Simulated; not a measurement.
**BeS: energy over two strains**

How does the energy of BeS (F-43m, No. 216; 2 atoms in the cell) change over two coordinates at once? A grid of runs gives the map.

The COD entry's cell or inner coordinates are ideal or old and differ from later refinements, so a difference from it is no clean test against experiment.

Method: DFT PBE, scalar-relativistic, plane waves, PAW.

2 further runs of the same task are left out: 2 set aside as unsound or not needed.

**The experiment to reproduce.**

A printed reference work, data compilation reports, for a bulk crystal of BeS at 300 K: lattice constant a 4.865 Å.

The runs below are set against these values where they give the same quantity.

### 1 The structure to begin with

Symmetry: F-43m, No. 216, cubic system. The conventional cell has a = 4.850 Å, b = 4.850 Å, c = 4.850 Å, α = 90.00°, β = 90.00°, γ = 90.00°. Be (site symmetry -43m) is surrounded by 4 S at 2.10 Å. Around S (site symmetry -43m) lie 4 Be at 2.10 Å.

Structure file:

```
CELL_PARAMETERS angstrom
0.00000 2.42500 2.42500
2.42500 0.00000 2.42500
2.42500 2.42500 0.00000
ATOMIC_POSITIONS crystal
Be 0.00000 0.00000 0.00000
S 0.75000 0.75000 0.75000
```

Source of the structure: the Crystallography Open Database.

### 2 Quick check of gap, pressure and forces

The input, input.yaml:

```yaml
crystal:
  lattice:
    - [0.0, 2.425, 2.425]
    - [2.425, 0.0, 2.425]
    - [2.425, 2.425, 0.0]
  atoms:
    - { symbol: Be, position: [0.0, 0.0, 0.0] }
    - { symbol: S, position: [0.75, 0.75, 0.75] }
basis:
  ecutwfc: 520.0
kpoints:
  mp_grid: { grid: [6, 6, 6] }
hamiltonian:
  xc: pbe
  pseudopotentials: { kind: paw }
scf:
  occupations: { method: gaussian, width: 0.1 }
output:
  forces: true
  stress: true
  eigenvalues: true
```

Started as:

```sh
> dft run input.yaml --threads 1 --pin off --max-ram 2048MiB --backend cpu --events-out ev --progress --plain --runs-dir out
```

Log:

```text
Warning: RAYON_NUM_THREADS=1 ignored (pool sized by the plan → 1); use --threads N
Engine: dft, aarch64-unknown-linux-gnu
Pseudopotentials: kind: paw
Pseudopotential: Be, paw, valence charge 2, recommended cutoff 420 eV (normal), Be.paw
Pseudopotential: S, paw, valence charge 6, recommended cutoff 420 eV (normal), S.paw
Functional definition: PBE
  parameter kappa = 0.804
  parameter beta = 0.06672455060314922
  exchange = pbe_x(kappa = kappa, mu = beta*pi^2/3)
  correlation = pbe_c(beta = beta)
Crystal: 2 atoms, lattice volume = 28.521 Å³
Basis set: ecut = 520 eV, 749 PW (Γ), exchange–correlation on 54×54×54 points (8 copies of the dense FFT grid, shifted against one another)
Bands: 8, of which v1, the nominal top of the filled ones, is band 4 counted from 1 (3 counted from 0)
Symmetry: 24 space group operations
Space group: F-43m (ITA 216), of the structure as read, at distance tolerance 3.1e-5 Å
k-points: 16 of 216 (time reversal used)
Non-local potential: Be, projectors of the file, l = 0: 2, l = 1: 2, l = 2: 1
Non-local potential: S, projectors of the file, l = 0: 2, l = 1: 2, l = 2: 2
PAW form: soft (Blöchl's): semilocal exchange-correlation on the pseudo side does not see the compensation charge
PAW one-centre angular grid: Be, 110 points (default); XC on 64 Gauss nodes
PAW one-centre angular grid: S, 110 points (default); XC on 64 Gauss nodes
Initial density: superposition of atomic densities (neutral atoms: chi_scale 0, normalization atom), corrected by the library's trained network
Initial wavefunctions: pseudopotential atomic-orbital guess
Functional: x = pbe(κ = 0.804, μ = 0.2195149727645171), c = pbe(β = 0.06672455060314922)
SCF iter   1: F=—  HF=-996.961268 eV  |F-HF|=—  |Δ(HF+E_count)|=         —  Δρ=7.62e-4  dr2=1.60e-4  ethr=1.77e-3  ⟨swp⟩=5.1  Hψ=1046  notcnv=0
preconditioner: auto → none  [insulator: Δε(μ)=3.109 eV  Ē_g=12.792 eV  σ=0.100 eV  W_gap=1.00  n_scr=0 (ndim 8)  ℏωp=19.7 eV  f_vac=0.000  D(μ)=0.00/eV (n_scr^D=0)  ε∞_Penn≈3.4]
SCF iter   2: F=—  HF=-996.960854 eV  |F-HF|=—  |Δ(HF+E_count)|=   4.14e-4  Δρ=4.76e-4  dr2=5.85e-5  ethr=2.00e-6  ⟨swp⟩=2.4  Hψ=320  notcnv=0
SCF iter   3: F=—  HF=-996.960853 eV  |F-HF|=—  |Δ(HF+E_count)|=   2.95e-7  Δρ=1.91e-4  dr2=4.36e-6  ethr=7.31e-7  ⟨swp⟩=2.5  Hψ=193  notcnv=0
SCF iter   4: F=—  HF=-996.960890 eV  |F-HF|=—  |Δ(HF+E_count)|=   3.70e-5  Δρ=4.93e-5  dr2=6.23e-7  ethr=5.45e-8  ⟨swp⟩=2.0  Hψ=190  notcnv=0
iter 5 did not close the SCF: its close was put off for the readings that it lacked (scf_convergence_deferred on its scf_iter line)
SCF iter   5: F=-996.960892 eV  HF=-996.960892 eV  |F-HF|=5.79e-9  |Δ(HF+E_count)|=   1.68e-6  Δρ=9.01e-6  dr2=2.33e-8  ethr=7.79e-9  ⟨swp⟩=2.6  Hψ=191  notcnv=0
SCF iter   6: F=-996.960892 eV  HF=-996.960892 eV  |F-HF|=3.41e-11  |Δ(HF+E_count)|=   2.91e-9  Δρ=3.15e-7  dr2=1.39e-11  ethr=2.92e-10  ⟨swp⟩=2.0  Hψ=452  notcnv=0
SCF 1 converged in 6 iterations: F = -996.960892 eV  dr2 = 1.39e-11
SCF converged after 6 iterations
Free energy (F): -996.960892 eV
Harris-Foulkes:  -996.960892 eV  (|F-HF|=3.41e-11)
Internal energy: -996.960892 eV  (E = F + TS)
E sigma→0 (E₀):  -996.960892 eV
Fermi energy:    6.895961 eV
--- Per-component energies (eV) ---
  E_band       = 1.506409
  E_kinetic    = 128.379620
  E_local      = -115.677398  (includes V_loc(G=0)·N_el)
  E_nonlocal   = 32.782708
  E_hartree    = 35.649633
  E_xc         = -117.326351
  E_vxc        = -108.855575  (∫ρ·V_xc dr)
  E_paw        = -659.948715  (= ΣΔE_a)
  E_vpaw       = -6.422226  (= ΣTr[D̂ρ^β])
  E_aug_tail   = 0.000001  (compensation charges beyond the density's cutoff)
  E_ewald      = -300.820390
  E_smearing   = -0.000000  (= −TS)
  E_closure    = -0.000000  (closes the sum)
  Σ components = -996.960892   (vs F -996.960892, Δ=0.00e0)
--- Forces (eV/Å), atoms counted from 1 ---
  atom   1  Be    -0.00000000     0.00000000     0.00000000
  atom   2  S     -0.00000000     0.00000000     0.00000000
  max |Σ_I F_I| component: 3.63e-16 eV/Å
--- Stress (GPa, compression-positive) ---
        1.583998      -0.000000      -0.000000
       -0.000000       1.583998       0.000000
       -0.000000       0.000000       1.583998
  P = ⅓ Tr σ = 1.5840 GPa (15.840 kbar)
--- Band table (eV; the first three rows and the last of 16) ---
  k-point 0: bands = ["-8.3501", "5.3417", "5.3417", "5.3417", "10.9920", "10.9920", "10.9920", "11.2289"]
  k-point 1: bands = ["-8.0395", "3.4529", "5.0156", "5.0156", "10.9206", "11.5554", "11.5554", "13.2017"]
  k-point 2: bands = ["-7.2645", "0.7821", "4.5123", "4.5123", "10.8472", "11.9776", "11.9776", "15.7372"]
  k-point 15: bands = ["-6.1563", "0.7428", "1.9243", "2.1509", "10.4834", "11.9838", "15.3475", "15.7696"]
```

It took 1.4 s on 1 thread of Arm Neoverse N1, shared host; peak memory 0.26 GiB.

Read-out: pressure 1.6 GPa, largest force 0.00 eV/Å, gap on this mesh 3.11 eV. The gap decides the next run's mesh: 8×8×8 points and a smearing of 0.02 eV.

### 3 The relaxation

input.yaml, as its differences from that of step 2:

```diff
@@ -11,3 +11,3 @@
 kpoints:
-  mp_grid: { grid: [6, 6, 6] }
+  mp_grid: { grid: [8, 8, 8] }
 hamiltonian:
@@ -16,3 +16,3 @@
 scf:
-  occupations: { method: gaussian, width: 0.1 }
+  occupations: { method: gaussian, width: 0.02 }
 output:
@@ -21 +21,6 @@
   eigenvalues: true
+relax:
+  adjacent_minimum: "off"
+  f_tol: 0.005
+  max_steps: 80
+  cell: { stress_tol: 0.05 }
```

Started as:

```sh
> dft run input.yaml --threads 1 --pin off --max-ram 2048MiB --backend cpu --events-out ev --progress --plain --runs-dir out
```

Log:

```text
Warning: RAYON_NUM_THREADS=1 ignored (pool sized by the plan → 1); use --threads N
[... 9 set-up lines as earlier in the session ...]
Crystal: 2 atoms, lattice volume = 28.521 Å³
Basis set: ecut = 520 eV, 749 PW (Γ), exchange–correlation on 54×54×54 points (8 copies of the dense FFT grid, shifted against one another)
Bands: 8, of which v1, the nominal top of the filled ones, is band 4 counted from 1 (3 counted from 0)
[... 2 set-up lines as earlier in the session ...]
k-points: 29 of 512 (time reversal used)
[... 8 set-up lines as earlier in the session ...]
SCF iter   1: F=—  HF=-996.963988 eV  |F-HF|=—  |Δ(HF+E_count)|=         —  Δρ=7.73e-4  dr2=1.63e-4  ethr=1.77e-3  ⟨swp⟩=5.4  Hψ=1932  notcnv=0
preconditioner: auto → none  [insulator: Δε(μ)=3.109 eV  Ē_g=12.793 eV  σ=0.020 eV  W_gap=1.00  n_scr=0 (ndim 8)  ℏωp=19.7 eV  f_vac=0.000  D(μ)=0.00/eV (n_scr^D=0)  ε∞_Penn≈3.4]
SCF iter   2: F=—  HF=-996.963538 eV  |F-HF|=—  |Δ(HF+E_count)|=   4.50e-4  Δρ=5.10e-4  dr2=7.34e-5  ethr=2.03e-6  ⟨swp⟩=2.3  Hψ=657  notcnv=0
SCF iter   3: F=—  HF=-996.963534 eV  |F-HF|=—  |Δ(HF+E_count)|=   3.98e-6  Δρ=1.88e-4  dr2=4.54e-6  ethr=9.18e-7  ⟨swp⟩=2.5  Hψ=349  notcnv=0
SCF iter   4: F=—  HF=-996.963570 eV  |F-HF|=—  |Δ(HF+E_count)|=   3.55e-5  Δρ=5.71e-5  dr2=8.35e-7  ethr=5.68e-8  ⟨swp⟩=2.0  Hψ=343  notcnv=0
iter 5 did not close the SCF: its close was put off for the readings that it lacked (scf_convergence_deferred on its scf_iter line)
SCF iter   5: F=-996.963572 eV  HF=-996.963572 eV  |F-HF|=6.25e-9  |Δ(HF+E_count)|=   2.15e-6  Δρ=9.69e-6  dr2=2.90e-8  ethr=1.04e-8  ⟨swp⟩=2.6  Hψ=345  notcnv=0
SCF iter   6: F=-996.963572 eV  HF=-996.963572 eV  |F-HF|=5.74e-11  |Δ(HF+E_count)|=   5.74e-9  Δρ=7.84e-7  dr2=1.78e-10  ethr=3.63e-10  ⟨swp⟩=2.1  Hψ=814  notcnv=0
SCF 1 converged in 6 iterations: F = -996.963572 eV  dr2 = 1.78e-10
relax step   1: F+E_penalty+E_count = -996.96357180 eV  Δ(F+E_penalty+E_count) = +0.000e0 eV  max|allowed force component| = 1.411e-16 eV/Å  Δτ_max = 0.0000 Å  P = +1.546 GPa  Ω = 28.521 Å³  (6 SCF iters, dr2 threshold 1.00e-7 eV, accepted)
Crystal: 2 atoms, lattice volume = 28.787 Å³
Initial density: handed on by an earlier stage of this run
Initial wavefunctions: those handed on with the density
iter 1 solved again at ethr=2.63e-6 eV; its pass at ethr=3.10e-3 eV (dr2=2.10e-4 eV) is discarded
SCF iter   1: F=—  HF=-996.965452 eV  |F-HF|=—  |Δ(HF+E_count)|=         —  Δρ=7.25e-4  dr2=2.06e-4  ethr=2.63e-6  ⟨swp⟩=1.8  Hψ=1961  notcnv=0
preconditioner: auto → none  [insulator: Δε(μ)=3.132 eV  Ē_g=12.739 eV  σ=0.020 eV  W_gap=1.00  n_scr=0 (ndim 8)  ℏωp=19.6 eV  f_vac=0.000  D(μ)=0.00/eV (n_scr^D=0)  ε∞_Penn≈3.4]
SCF iter   2: F=—  HF=-996.965397 eV  |F-HF|=—  |Δ(HF+E_count)|=   5.49e-5  Δρ=2.64e-4  dr2=2.86e-5  ethr=2.57e-6  ⟨swp⟩=1.0  Hψ=232  notcnv=0
SCF iter   3: F=—  HF=-996.965380 eV  |F-HF|=—  |Δ(HF+E_count)|=   1.72e-5  Δρ=5.64e-5  dr2=8.75e-7  ethr=3.57e-7  ⟨swp⟩=2.1  Hψ=349  notcnv=0
SCF iter   4: F=-996.965380 eV  HF=-996.965380 eV  |F-HF|=6.25e-8  |Δ(HF+E_count)|=   4.03e-8  Δρ=1.84e-5  dr2=5.93e-8  ethr=2.50e-9  ⟨swp⟩=5.4  Hψ=1205  notcnv=0
SCF 2 converged in 4 iterations: F = -996.965380 eV  dr2 = 5.93e-8
relax step   2: F+E_penalty+E_count = -996.96537960 eV  Δ(F+E_penalty+E_count) = -1.808e-3 eV  max|allowed force component| = 4.857e-17 eV/Å  Δτ_max = 0.0000 Å  P = +0.644 GPa  Ω = 28.787 Å³  energy of the carried Pulay correction = -4.442e-6 eV  (4 SCF iters, dr2 threshold 2.00e-7 eV, accepted)
Crystal: 2 atoms, lattice volume = 28.980 Å³
iter 1 solved again at ethr=1.35e-6 eV; its pass at ethr=3.10e-3 eV (dr2=1.08e-4 eV) is discarded
SCF iter   1: F=—  HF=-996.965813 eV  |F-HF|=—  |Δ(HF+E_count)|=         —  Δρ=5.14e-4  dr2=1.06e-4  ethr=1.35e-6  ⟨swp⟩=1.8  Hψ=1966  notcnv=0
preconditioner: auto → none  [insulator: Δε(μ)=3.146 eV  Ē_g=12.699 eV  σ=0.020 eV  W_gap=1.00  n_scr=0 (ndim 8)  ℏωp=19.5 eV  f_vac=0.000  D(μ)=0.00/eV (n_scr^D=0)  ε∞_Penn≈3.4]
SCF iter   2: F=—  HF=-996.965774 eV  |F-HF|=—  |Δ(HF+E_count)|=   3.88e-5  Δρ=1.89e-4  dr2=1.50e-5  ethr=1.32e-6  ⟨swp⟩=1.0  Hψ=232  notcnv=0
SCF iter   3: F=—  HF=-996.965772 eV  |F-HF|=—  |Δ(HF+E_count)|=   2.06e-6  Δρ=4.20e-5  dr2=4.83e-7  ethr=1.87e-7  ⟨swp⟩=2.1  Hψ=346  notcnv=0
SCF iter   4: F=-996.965772 eV  HF=-996.965772 eV  |F-HF|=3.68e-8  |Δ(HF+E_count)|=   4.48e-9  Δρ=1.38e-5  dr2=3.38e-8  ethr=2.50e-9  ⟨swp⟩=5.1  Hψ=1194  notcnv=0
SCF 3 converged in 4 iterations: F = -996.965772 eV  dr2 = 3.38e-8
relax step   3: F+E_penalty+E_count = -996.96577240 eV  Δ(F+E_penalty+E_count) = -3.928e-4 eV  max|allowed force component| = 5.898e-17 eV/Å  Δτ_max = 0.0000 Å  P = +0.015 GPa  Ω = 28.980 Å³  energy of the carried Pulay correction = -7.641e-6 eV  (4 SCF iters, dr2 threshold 2.00e-7 eV, accepted)
Initial wavefunctions: pseudopotential atomic-orbital guess (no wavefunctions were taken with the density)
iter 1 solved again at ethr=8.92e-7 eV; its pass at ethr=3.10e-3 eV (dr2=7.14e-5 eV) is discarded
SCF iter   1: F=—  HF=-996.965793 eV  |F-HF|=—  |Δ(HF+E_count)|=         —  Δρ=1.45e-5  dr2=3.35e-8  ethr=8.92e-7  ⟨swp⟩=2.3  Hψ=2549  notcnv=0
eigensolver tolerance schedule: the retry pair's looser diagonalisation over-reported the residual by 2128.93 of it (diagonalisation noise at 1.58 of the residual, at the tolerance the schedule requests for it); recorded, not acted on — ethr = c·dr2/N_el stays at c = 1.0e-1
preconditioner: auto → none  [insulator: Δε(μ)=3.145 eV  Ē_g=12.698 eV  σ=0.020 eV  W_gap=1.00  n_scr=0 (ndim 8)  ℏωp=19.5 eV  f_vac=0.000  D(μ)=0.00/eV (n_scr^D=0)  ε∞_Penn≈3.4]
SCF iter   2: F=—  HF=-996.965781 eV  |F-HF|=—  |Δ(HF+E_count)|=   1.20e-5  Δρ=7.81e-6  dr2=9.87e-9  ethr=4.19e-10  ⟨swp⟩=2.2  Hψ=352  notcnv=0
SCF iter   3: F=—  HF=-996.965781 eV  |F-HF|=—  |Δ(HF+E_count)|=   2.09e-8  Δρ=1.08e-6  dr2=4.67e-10  ethr=1.23e-10  ⟨swp⟩=2.4  Hψ=337  notcnv=0
SCF iter   4: F=-996.965781 eV  HF=-996.965781 eV  |F-HF|=9.89e-12  |Δ(HF+E_count)|=  8.19e-11  Δρ=2.55e-7  dr2=8.81e-12  ethr=1.00e-12  ⟨swp⟩=4.3  Hψ=1037  notcnv=0
SCF 4 converged in 4 iterations: F = -996.965781 eV  dr2 = 8.81e-12
relax step   4: F+E_penalty+E_count = -996.96578096 eV  Δ(F+E_penalty+E_count) = -8.563e-6 eV  max|allowed force component| = 6.245e-17 eV/Å  Δτ_max = 0.0000 Å  P = +0.016 GPa  Ω = 28.980 Å³  stress off target by 1.59e-2 GPa  SCF on the basis re-selected at this cell (its energy is not comparable with the rows above)  (4 SCF iters)
basis re-selected at this cell: Δ(F+E_penalty+E_count) = -8.563e-6 eV, ΔP = +0.001 GPa vs the last step (what re-selecting the basis moved, of the pressure what is left beyond the Pulay correction that the steps carried, after the strain that the cell walked since its last selection, with what the two solves' SCF thresholds leave and, on support functions, any second-order correction that the steps lacked; it is no measure of the basis error at this ecutwfc). This SCF's stress stands 1.59e-2 GPa from its target on what of the cell is left free (relax.cell.stress_tol is 5.00e-2 GPa) and its largest allowed force component is 6.25e-17 eV/Å (relax.f_tol is 5.00e-3 eV/Å): within both
SCF converged after 4 iterations
Free energy (F): -996.965781 eV
Harris-Foulkes:  -996.965781 eV  (|F-HF|=9.89e-12)
Internal energy: -996.965781 eV  (E = F + TS)
E sigma→0 (E₀):  -996.965781 eV
Fermi energy:    6.730043 eV
--- Per-component energies (eV) ---
  E_band       = 0.477880
  E_kinetic    = 127.856005
  E_local      = -117.435166  (includes V_loc(G=0)·N_el)
  E_nonlocal   = 32.722686
  E_hartree    = 36.170509
  E_xc         = -117.136510
  E_vxc        = -108.606642  (∫ρ·V_xc dr)
  E_paw        = -659.918980  (= ΣΔE_a)
  E_vpaw       = -6.400001  (= ΣTr[D̂ρ^β])
  E_aug_tail   = 0.000001  (compensation charges beyond the density's cutoff)
  E_ewald      = -299.224326
  E_smearing   = -0.000000  (= −TS)
  E_closure    = 0.000000  (closes the sum)
  Σ components = -996.965781   (vs F -996.965781, Δ=0.00e0)
--- Forces (eV/Å), atoms counted from 1 ---
  atom   1  Be    -0.00000000     0.00000000     0.00000000
  atom   2  S      0.00000000     0.00000000     0.00000000
  max |Σ_I F_I| component: 1.36e-16 eV/Å
--- Stress (GPa, compression-positive) ---
        0.015907      -0.000000      -0.000000
       -0.000000       0.015907       0.000000
       -0.000000       0.000000       0.015907
  P = ⅓ Tr σ = 0.0159 GPa (0.159 kbar)
--- Band table (eV; the first three rows and the last of 29) ---
  k-point 0: bands = ["-8.4277", "5.1577", "5.1577", "5.1577", "10.8156", "10.8156", "10.8156", "10.9106"]
  k-point 1: bands = ["-8.2542", "3.9757", "4.9636", "4.9636", "10.7147", "11.1633", "11.1633", "12.2058"]
  k-point 2: bands = ["-7.7772", "1.9066", "4.5749", "4.5749", "10.6537", "11.6988", "11.6988", "14.3008"]
  k-point 28: bands = ["-6.2821", "0.9655", "1.3741", "1.8886", "11.6038", "13.2236", "13.5264", "13.8920"]
--- Relaxed structure (3 steps of the walk, 3 accepted, 1 SCFs on fresh bases) ---
  F+E_penalty+E_count = -996.96578096 eV   max|allowed force component| = 6.245e-17 eV/Å   (the final SCF, on the basis selected at the relaxed cell)
  cell:  # Å, volume = 28.9799 Å³
    - [2.955315779079442e-33, 2.4379349596429836, 2.4379349596429836]
    - [2.4379349596429836, 3.5667604230269135e-33, 2.4379349596429836]
    - [2.4379349596429836, 2.4379349596429836, 2.2419636944740597e-33]
  atoms:
    - { symbol: Be, position: [2.647326384037442e-35, -1.985494788028079e-34, -1.3236631920187237e-35] }
    - { symbol: S, position: [0.75, 0.75, 0.75] }
```

It took 9 s on 1 thread of Arm Neoverse N1, shared host; peak memory 0.28 GiB.

Step by step:

| step | energy from step 1 (eV/cell) | largest force component (eV/Å) | pressure (GPa) | volume (Å³) |
| --- | --- | --- | --- | --- |
| 1 | 0.0000 | 0.0000 | 1.55 | 28.52 |
| 2 | -0.0018 | 0.0000 | 0.64 | 28.79 |
| 3 | -0.0022 | 0.0000 | 0.01 | 28.98 |
| 4 | -0.0022 | 0.0000 | 0.02 | 28.98 |

Step 1 is the start. Step 4 repeats the geometry before it on a plane-wave basis chosen anew for that cell, so its energy need not be comparable with the rows above.

Lengths and angles in the start's conventional setting:

|  | before | after | change |
| --- | --- | --- | --- |
| a (Å) | 4.850 | 4.876 | +0.5 % |
| b (Å) | 4.850 | 4.876 | +0.5 % |
| c (Å) | 4.850 | 4.876 | +0.5 % |
| volume (Å³/atom) | 14.26 | 14.49 | +1.6 % |
| shortest distance (Å) | 2.100 | 2.111 | +0.5 % |
| space group (0.01 Å) | F-43m | F-43m | same |

The run keeps the 24 symmetry operations of the start, so it could not have lowered the symmetry.

### 4 Reference run

The input, input.yaml:

```yaml
crystal:
  lattice:
    - [0.0, 2.4379349596, 2.4379349596]
    - [2.4379349596, 0.0, 2.4379349596]
    - [2.4379349596, 2.4379349596, 0.0]
  atoms:
    - { symbol: Be, position: [0.0, 0.0, 0.0] }
    - { symbol: S, position: [0.75, 0.75, 0.75] }
basis:
  ecutwfc: 520.0
kpoints:
  mp_grid: { grid: [8, 8, 8] }
hamiltonian:
  xc: pbe
  pseudopotentials: { kind: paw }
scf:
  occupations: { method: gaussian, width: 0.05 }
output:
  forces: true
  stress: true
  eigenvalues: true
```

Started as:

```sh
> dft run input.yaml --threads 1 --pin off --max-ram 2048MiB --backend cpu --events-out ev --progress --plain --runs-dir out
```

Log, shortened:

```text
[...]
SCF converged after 6 iterations
Free energy (F): -996.965781 eV
[...]
E sigma→0 (E₀):  -996.965781 eV
Fermi energy:    6.730043 eV
[...]
--- Forces (eV/Å), atoms counted from 1 ---
  atom   1  Be    -0.00000000     0.00000000     0.00000000
  atom   2  S     -0.00000000     0.00000000     0.00000000
[...]
--- Stress (GPa, compression-positive) ---
        0.015963      -0.000000      -0.000000
        0.000000       0.015963       0.000000
       -0.000000       0.000000       0.015963
  P = ⅓ Tr σ = 0.0160 GPa (0.160 kbar)
--- Band table (eV; the first three rows and the last of 29) ---
  k-point 0: bands = ["-8.4277", "5.1577", "5.1577", "5.1577", "10.8156", "10.8156", "10.8156", "10.9106"]
[...]
```

It took 2.1 s on 1 thread of Arm Neoverse N1, shared host; peak memory 0.27 GiB.

### 5 Plan of the scan

The energy is mapped over two homogeneous strains; x, y and z are the crystal's own axes (z along the conventional c), which in the input's Cartesian frame point along (1.00, 0.00, 0.00), (0.00, 0.00, -1.00), (0.00, 1.00, 0.00).

The axes are (1) engineering shear strain xz: 7 values from −8.0 %; (2) engineering shear strain yz: 7 values from −8.0 %.

Relaxed at each point: the atoms inside the fixed cell. Energies count from the relaxed crystal. Points are written as (first, second).

Of the runs on the grid, 8 are shown in the steps below; the others differ only in the two coordinates.

### 6 Point (−8.0 %, −2.7 %)

input.yaml, as its differences from that of step 4:

```diff
@@ -2,5 +2,5 @@
   lattice:
-    - [0.0, 2.4379349596, 2.4379349596]
-    - [2.4379349596, 0.0, 2.4379349596]
-    - [2.4379349596, 2.4379349596, 0.0]
+    - [-0.0975173984, 2.4704813913, 2.4704813913]
+    - [2.4379349596, -0.0649709667, 2.4379349596]
+    - [2.3404175612, 2.3404175612, 0.0325464317]
   atoms:
@@ -21 +21,5 @@
   eigenvalues: true
+relax:
+  adjacent_minimum: "off"
+  f_tol: 0.01
+  max_steps: 30
```

Started as:

```sh
> dft run input.yaml --threads 1 --pin off --max-ram 2048MiB --backend cpu --events-out ev --progress --plain --runs-dir out
```

Log, shortened:

```text
Warning: output.stress: scf.convergence.dr2_threshold = 1e-7 eV (the SCF's general default) is looser than the 2e-10 eV advised for a printed stress (1e-10 eV for each atom of the cell: 2). What an SCF threshold leaves in a stress goes as its square root, and in the free energy as the [...]
Warning: RAYON_NUM_THREADS=1 ignored (pool sized by the plan → 1); use --threads N
[...]
[... 3 set-up lines as earlier in the session ...]
[...]
        0.584160       6.641858       0.010788
        6.641858       0.652371      -2.190441
        0.010788      -2.190442       0.037594
  P = ⅓ Tr σ = 0.4247 GPa (4.247 kbar)
--- Band table (eV; the first three rows and the last of 260) ---
  k-point 0: bands = ["-8.4183", "4.9050", "5.1585", "5.5127", "10.0467", "10.4874", "11.2684", "11.7603"]
[...]
--- Relaxed structure (4 steps of the walk, 4 accepted, 0 SCFs on fresh bases) ---
  F+E_penalty+E_count = -996.91255045 eV   max|allowed force component| = 6.373e-3 eV/Å
  atoms:
    - { symbol: Be, position: [0.004888259001028673, 0.003180765442968906, -0.0057684236752583735] }
    - { symbol: S, position: [0.7451117409989712, 0.7468192345570313, 0.755768423675258] }
```

Run time: 58 s. Hardware: 1 thread of Arm Neoverse N1, shared host; peak memory 0.42 GiB.

Step by step:

| step | E - E(step 1) (eV/cell) | largest force component (eV/Å) |
| --- | --- | --- |
| 1 | 0.0000 | 0.3275 |
| 2 | -0.0046 | 0.1998 |
| 3 | -0.0073 | 0.0064 |
| 4 | -0.0073 | 0.0064 |

Step 1 is the start.

Energy on the map's scale: 26.6 meV/atom.

(Part 1 of 3 ends here.)
